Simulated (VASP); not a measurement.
# AgCl (Fm-3m) in VASP: single point with PBE0

Aim: the single point of AgCl with PBE0.

Program: VASP 6.6.1. These are calculated values, not measurements. Logs are shortened: lines on timing, memory, paths and dates and some standing lists are left out, and cuts for length are marked.

**Experimental background.**

A printed reference work, data compilation reports, for a bulk crystal of AgCl: band gap 3.249 eV (indirect).

The runs below are set against these values where they give the same quantity.

## Step 1: The cell of the first run

The structure is cubic, space group Fm-3m (No. 225). Conventional cell: a = 5.549 Å, b = 5.549 Å, c = 5.549 Å, α = 90.00°, β = 90.00°, γ = 90.00°. Within 3.7 Å of Ag (site symmetry m-3m) lie 6 Cl at 2.77 Å. Within 3.7 Å of Cl (site symmetry m-3m) lie 6 Ag at 2.77 Å.

## Step 2: Single point, PBE0

The input, POSCAR:

```
AgCl
1.0
    0.0000000000      2.7745000000      2.7745000000
    2.7745000000      0.0000000000      2.7745000000
    2.7745000000      2.7745000000      0.0000000000
Ag Cl
1 1
Direct
    0.0000000000      0.0000000000      0.0000000000
    0.5000000000      0.5000000000      0.5000000000
```

The input, INCAR.step1:

```
SYSTEM = AgCl
ALGO     = Normal         ! electronic algorithm
EDIFF    = 1E-5           ! SCF threshold, eV
ENCUT    = 520            ! plane-wave cutoff, eV
GGA      = PE             ! functional
ISIF     = 2              ! what is computed and relaxed
ISMEAR   = 0              ! smearing method
LASPH    = .True.         ! aspherical terms in the spheres
LCHARG   = .False.        ! write CHGCAR
LREAL    = .False.        ! projectors in reciprocal space
LUSENCCL = .False.      
LWAVE    = .True.         ! write WAVECAR
NBANDS   = 16             ! bands
NELM     = 80             ! most SCF steps
PREC     = Accurate       ! precision mode
SIGMA    = 0.01           ! smearing width, eV
```

The input, INCAR.step2:

```
SYSTEM = AgCl
AEXX     = 0.25           ! exact-exchange fraction
ALGO     = Normal         ! electronic algorithm
EDIFF    = 1E-6           ! SCF threshold, eV
ENCUT    = 520            ! plane-wave cutoff, eV
GGA      = PE             ! functional
ISIF     = 2              ! what is computed and relaxed
ISMEAR   = 0              ! smearing method
ISTART   = 1            
LASPH    = .True.         ! aspherical terms in the spheres
LCHARG   = .False.        ! write CHGCAR
LHFCALC  = .True.         ! exact exchange
LREAL    = .False.        ! projectors in reciprocal space
LUSENCCL = .False.      
LWAVE    = .False.        ! write WAVECAR
NBANDS   = 16             ! bands
NELM     = 80             ! most SCF steps
PREC     = Accurate       ! precision mode
PRECFOCK = Normal       
SIGMA    = 0.01           ! smearing width, eV
```

The input, KPOINTS:

```
k-points
0
Gamma
  6 6 6
  0 0 0
```

Potentials or basis: VASP PAW PBE potentials, release 64 (Ag, Cl).

Run with:

```console
cat potpaw_PBE.64/Ag/POTCAR potpaw_PBE.64/Cl/POTCAR > POTCAR
cp INCAR.step1 INCAR
mpirun -np 1 vasp_std > vasp.out
cp INCAR.step2 INCAR
mpirun -np 1 vasp_std > vasp.out
```

OUTCAR:

```text
SYSTEM = AgCl
   AEXX = 0.25
   EDIFF = 1E-6
   ENCUT = 520
   GGA = PE
   ISIF = 2
   ISMEAR = 0
   ISTART = 1
   LASPH = .True.
   LHFCALC = .True.
   LREAL = .False.
   NELM = 80
   PREC = Accurate
   PRECFOCK = Normal

 ion  position               nearest neighbor table
   1  0.000  0.000  0.000-   2 2.77   2 2.77   2 2.77   2 2.77   2 2.77   2 2.77
   2  0.500  0.500  0.500-   1 2.77   1 2.77   1 2.77   1 2.77   1 2.77   1 2.77

  LATTYP: Found a face centered cubic cell.
 ALAT       =     5.5490000000

  Lattice vectors:

 A1 = (   0.0000000000,   2.7745000000,   2.7745000000)
 A2 = (   2.7745000000,   0.0000000000,   2.7745000000)
 A3 = (   2.7745000000,   2.7745000000,   0.0000000000)

Analysis of symmetry for initial positions (statically):
=====================================================================
 Subroutine PRICEL returns:
 Original cell was already a primitive cell.

 Routine SETGRP: Setting up the symmetry group for a
 face centered cubic supercell.

 Subroutine GETGRP returns: Found 48 space group operations
 (whereof 48 operations were pure point group operations)
 out of a pool of 48 trial point group operations.

The static configuration has the point symmetry O_h .

Analysis of symmetry for dynamics (positions and initial velocities):
=====================================================================
 Subroutine PRICEL returns:
 Original cell was already a primitive cell.

 Routine SETGRP: Setting up the symmetry group for a
 face centered cubic supercell.

 Subroutine GETGRP returns: Found 48 space group operations
 (whereof 48 operations were pure point group operations)
 out of a pool of 48 trial point group operations.

The dynamic configuration has the point symmetry O_h .

 Subroutine INISYM returns: Found 48 space group operations
 (whereof 48 operations are pure point group operations),
 and found     1 'primitive' translations

----------------------------------------------------------------------------------------

                                     Primitive cell

  volume of cell :      42.7154

  direct lattice vectors                    reciprocal lattice vectors
     0.000000000  2.774500000  2.774500000    -0.180212651  0.180212651  0.180212651
     2.774500000  0.000000000  2.774500000     0.180212651 -0.180212651  0.180212651
     2.774500000  2.774500000  0.000000000     0.180212651  0.180212651 -0.180212651

  length of vectors
     3.923735529  3.923735529  3.923735529     0.312137468  0.312137468  0.312137468

  position of ions in fractional coordinates (direct lattice)
     0.000000000  0.000000000  0.000000000
     0.500000000  0.500000000  0.500000000

  ion indices of the primitive-cell ions
   primitive index   ion index
                 1           1
                 2           2

----------------------------------------------------------------------------------------

 KPOINTS: k-points

Automatic generation of k-mesh.
 Grid dimensions read from file:
 generate k-points for:    6    6    6

 Generating k-lattice:

  Cartesian coordinates                     Fractional coordinates (reciprocal lattice)
    -0.030035442  0.030035442  0.030035442     0.166666667  0.000000000  0.000000000
     0.030035442 -0.030035442  0.030035442     0.000000000  0.166666667  0.000000000
     0.030035442  0.030035442 -0.030035442     0.000000000  0.000000000  0.166666667

  Length of vectors
     0.052022911  0.052022911  0.052022911

  Shift w.r.t. Gamma in fractional coordinates (k-lattice)
     0.000000000  0.000000000  0.000000000

 Subroutine IBZKPT returns following result:
 ===========================================

 Found     16 irreducible k-points:

 Following reciprocal coordinates:
            Coordinates               Weight
  0.000000  0.000000  0.000000      1.000000
  0.166667  0.000000  0.000000      8.000000
  0.333333  0.000000  0.000000      8.000000
  0.500000  0.000000  0.000000      4.000000
  0.166667  0.166667  0.000000      6.000000
  0.333333  0.166667  0.000000     24.000000
[... 8 lines left out ...]
 -0.333333  0.333333  0.166667     24.000000
 -0.333333  0.500000  0.166667     12.000000
   k-points           NKPTS =     16   k-points in BZ     NKDIM =    216   number of bands    NBANDS=     16
   number of dos      NEDOS =    301   number of ions     NIONS =      2
   total plane-waves  NPLWV =  27000
   dimension x,y,z NGX =    30 NGY =   30 NGZ =   30
   dimension x,y,z NGXF=    60 NGYF=   60 NGZF=   60
   ions per type =               1   1
   NGX,Y,Z   is equivalent  to a cutoff of  12.71, 12.71, 12.71 a.u.
   NGXF,Y,Z  is equivalent  to a cutoff of  25.42, 25.42, 25.42 a.u.
 SYSTEM =  AgCl
   PREC   = accura    normal or accurate (medium, high low for compatibility)
   ISTART =      1    job   : 0-new  1-cont  2-samecut
   ICHARG =      0    charge: 1-file 2-atom 10-const
   ISPIN  =      1    spin polarized calculation?
   LNONCOLLINEAR =      F non collinear calculations
   LSORBIT =      F    spin-orbit coupling
   LASPH  =      T    aspherical Exc in radial PAW
   ENCUT  =  520.0 eV  38.22 Ry    6.18 a.u.   7.30  7.30  7.30*2*pi/ulx,y,z
   NELM   =     80;   NELMIN=  2; NELMDL=  0     # of ELM steps
   EDIFF  = 0.1E-05   stopping-criterion for ELM
   LREAL  =      F    real-space projection
   EDIFFG = 0.1E-04   stopping-criterion for IOM
   NSW    =      0    number of steps for IOM
   IBRION =     -1    ionic relax: 0-MD 1-quasi-New 2-CG
   NFREE  =      0    steps in history (QN), initial steepest desc. (CG)
   ISIF   =      2    stress and relaxation
   ISYM   =      3    0-nonsym 1-usesym 2-fastsym
   POTIM  = 0.5000    time-step for ionic-motion
   TEBEG  =    0.0;   TEEND  =   0.0 temperature during run
   PSTRESS=    0.0 pullay stress
   NELECT =      18.0000    total number of electrons
   NUPDOWN=      -1.0000    fix difference up-down
   EMIN   =  10.00;   EMAX   =-10.00  energy-range for DOS
   EFERMI =   0.00;   METHOD = LEGACY
   ISMEAR =     0;   SIGMA  =   0.01  broadening in eV -4-tet -1-fermi 0-gaus
   EFERMI_NEDOS =   21; number of points for ismear=-14 and -15
   IALGO  =     38    algorithm
   IMIX   =      1    mixing-type and parameters
     AMIX     =   0.40;   BMIX     =  1.00
     AMIX_MAG =   1.60;   BMIX_MAG =  1.00
  volume/ion in A,a.u.               =      21.36       144.13
  Fermi-wavevector in a.u.,A,eV,Ry     =   1.227357  2.319369 20.495890  1.506405
  Thomas-Fermi vector in A             =   2.362323
   LORBIT       =      0    0 simple, 1 ext, 2 COOP (PROOUT), +10 PAW based schemes
   GGA     = PE    functional components
   LHFCALC =     T    Hartree Fock is set to
   PRECFOCK=normal    Normal, Fast or Accurate (Low or Medium for compatibility)
   ENCUT4O =  -1.0   cutoff for four orbital integrals eV
   NKREDX  =     1    reduce k-point grid by
   NKREDY  =     1    reduce k-point grid by
   NKREDZ  =     1    reduce k-point grid by
   AEXX    =    0.2500 exact exchange contribution
   HFSCREEN=    0.0000 screening length (either q_TF or 0.3 A-1)
   HFSCREENC=   0.0000 screening length for correlation (either q_TF or 0.3 A-1)
   ENCUTFOCK=  -1.0 apply spherical cutoff to Coloumb kernel
   IVDW    =     0    specifies the selected vdW correction
   LEPSILON=     F    determine dielectric tensor
   LRPA    =     F    only Hartree local field effects (RPA)
 non-spin polarized calculation
 Gauss-broadening in eV      SIGMA  =   0.01
  energy-cutoff  :      520.00
  volume of cell :       42.72
 maximum number of plane-waves:      1167
 NGX is ok and might be reduce to    30
  NGX = 24; NGY = 24; NGZ = 24

 number of electron      18.0000005 magnetization

 Free energy of the ion-electron system (eV)
  ---------------------------------------------------
  ext. energy  EPLUGINS =         0.00000000
  ---------------------------------------------------
  free energy    TOTEN  =        -7.19956362 eV

  energy without entropy =       -7.19956362  energy(sigma->0) =       -7.19956362

 E-fermi :   2.4306     XC(G=0):  -7.8282

 val. band max:        2.3809368983   @ k =   0.5000   0.0000   0.0000
 cond. band min:       5.4775835888   @ k =   0.0000   0.0000   0.0000
 fundamental gap:      3.0966466905
 Fermi energy:         2.4305667196

 k-point     1 :       0.0000    0.0000    0.0000
  band No.  band energies     occupation
      1     -13.9326      2.00000
      2      -0.4890      2.00000
      3      -0.4890      2.00000
      4      -0.4890      2.00000
      5      -0.4871      2.00000
      6      -0.4871      2.00000
[... 8 lines left out ...]
     15      18.4660      0.00000
     16      18.4660      0.00000

 k-point     2 :       0.1667    0.0000    0.0000
  band No.  band energies     occupation
      1     -13.8213      2.00000
      2      -1.2394      2.00000
      3      -1.2394      2.00000
      4      -1.2329      2.00000
      5      -0.4003      2.00000
      6      -0.4003      2.00000
[... 8 lines left out ...]
     15      16.8700      0.00000
     16      17.5419      0.00000

 k-point     3 :       0.3333    0.0000    0.0000
  band No.  band energies     occupation
      1     -13.5844      2.00000
      2      -2.5108      2.00000
      3      -1.9085      2.00000
      4      -1.9085      2.00000
      5      -0.2168      2.00000
      6      -0.2168      2.00000
[... 8 lines left out ...]
     15      17.7497      0.00000
     16      17.7497      0.00000

 k-point     4 :       0.5000    0.0000    0.0000
  band No.  band energies     occupation
      1     -13.4578      2.00000
      2      -3.0458      2.00000
      3      -2.1459      2.00000
      4      -2.1459      2.00000
      5      -0.1218      2.00000
      6      -0.1218      2.00000
[... 8 lines left out ...]
     15      18.7317      0.00000
     16      18.7317      0.00000
[... 172 lines left out ...]
 k-point    14 :       0.5000    0.3333    0.1667
  band No.  band energies     occupation
      1     -13.4838      2.00000
      2      -2.4755      2.00000
      3      -1.8825      2.00000
      4      -1.4437      2.00000
      5      -0.2673      2.00000
      6      -0.1259      2.00000
[... 8 lines left out ...]
     15      19.5376      0.00000
     16      21.0863      0.00000

 k-point    15 :      -0.3333    0.3333    0.1667
  band No.  band energies     occupation
      1     -13.4181      2.00000
      2      -2.3547      2.00000
      3      -1.8965      2.00000
      4      -1.8849      2.00000
      5      -0.1907      2.00000
      6      -0.1007      2.00000
[... 8 lines left out ...]
     15      18.5632      0.00000
     16      20.2851      0.00000

 k-point    16 :      -0.3333    0.5000    0.1667
  band No.  band energies     occupation
      1     -13.4142      2.00000
      2      -1.9208      2.00000
      3      -1.8721      2.00000
      4      -1.4871      2.00000
      5      -0.0672      2.00000
      6      -0.0296      2.00000
[... 8 lines left out ...]
     15      19.3124      0.00000
     16      20.2100      0.00000

------------------------ aborting loop because EDIFF is reached ----------------------------------------

  FORCE on cell =-STRESS in cart. coord.  units (eV):
  Direction    XX          YY          ZZ          XY          YZ          ZX
  --------------------------------------------------------------------------------------
  -------------------------------------------------------------------------------------
  Total        0.2513782      0.2513782      0.2513782      0.0000000     -0.0000000      0.0000000
  in kB        9.4287470      9.4287470      9.4287470      0.0000000     -0.0000000      0.0000000
  external PRESSURE =       9.4287470 kB  Pullay stress =       0.0000000 kB

 VOLUME and BASIS-vectors are now :
 -----------------------------------------------------------------------------
  energy-cutoff  :      520.00
  volume of cell :       42.72
      direct lattice vectors                 reciprocal lattice vectors
     0.000000000  2.774500000  2.774500000    -0.180212651  0.180212651  0.180212651
     2.774500000  0.000000000  2.774500000     0.180212651 -0.180212651  0.180212651
     2.774500000  2.774500000  0.000000000     0.180212651  0.180212651 -0.180212651

 POSITION                                       TOTAL-FORCE (eV/Angst)
 -----------------------------------------------------------------------------------
      0.00000      0.00000      0.00000         0.000000      0.000000      0.000000
      2.77450      2.77450      2.77450         0.000000     -0.000000     -0.000000
 -----------------------------------------------------------------------------------
    total drift:                                0.000000     -0.000000      0.000000

  FREE ENERGIE OF THE ION-ELECTRON SYSTEM (eV)
  ---------------------------------------------------
  free  energy   TOTEN  =        -7.1995636163 eV

  energy  without entropy=       -7.1995636163  energy(sigma->0) =       -7.19956362
```

Run time: 30 min. Hardware: 1 × NVIDIA H100 80GB with 1 thread of AMD EPYC 7R13 (Zen 3), shared host; peak memory 1.2 GiB.

What came out:

```yaml
Free_energy: -7.1996 eV
Pressure: 0.9 GPa
Band_gap_on_the_k_mesh: 3.10 eV (least direct gap 5.33 eV)
```

Caveat: the PAW data sets were made with another functional, which shifts forces and pressure a little.

## Step 3: Comparison with measurements

Step 2. A measured gap of AgCl is 3.249 eV (indirect; a printed reference work, data compilation); the calculated 3.10 eV misses it by -0.15 eV. Spin-orbit coupling on Ag is left out. The value is that of PBE0 on a finite k mesh, which can miss the band edges, without temperature or zero-point motion.
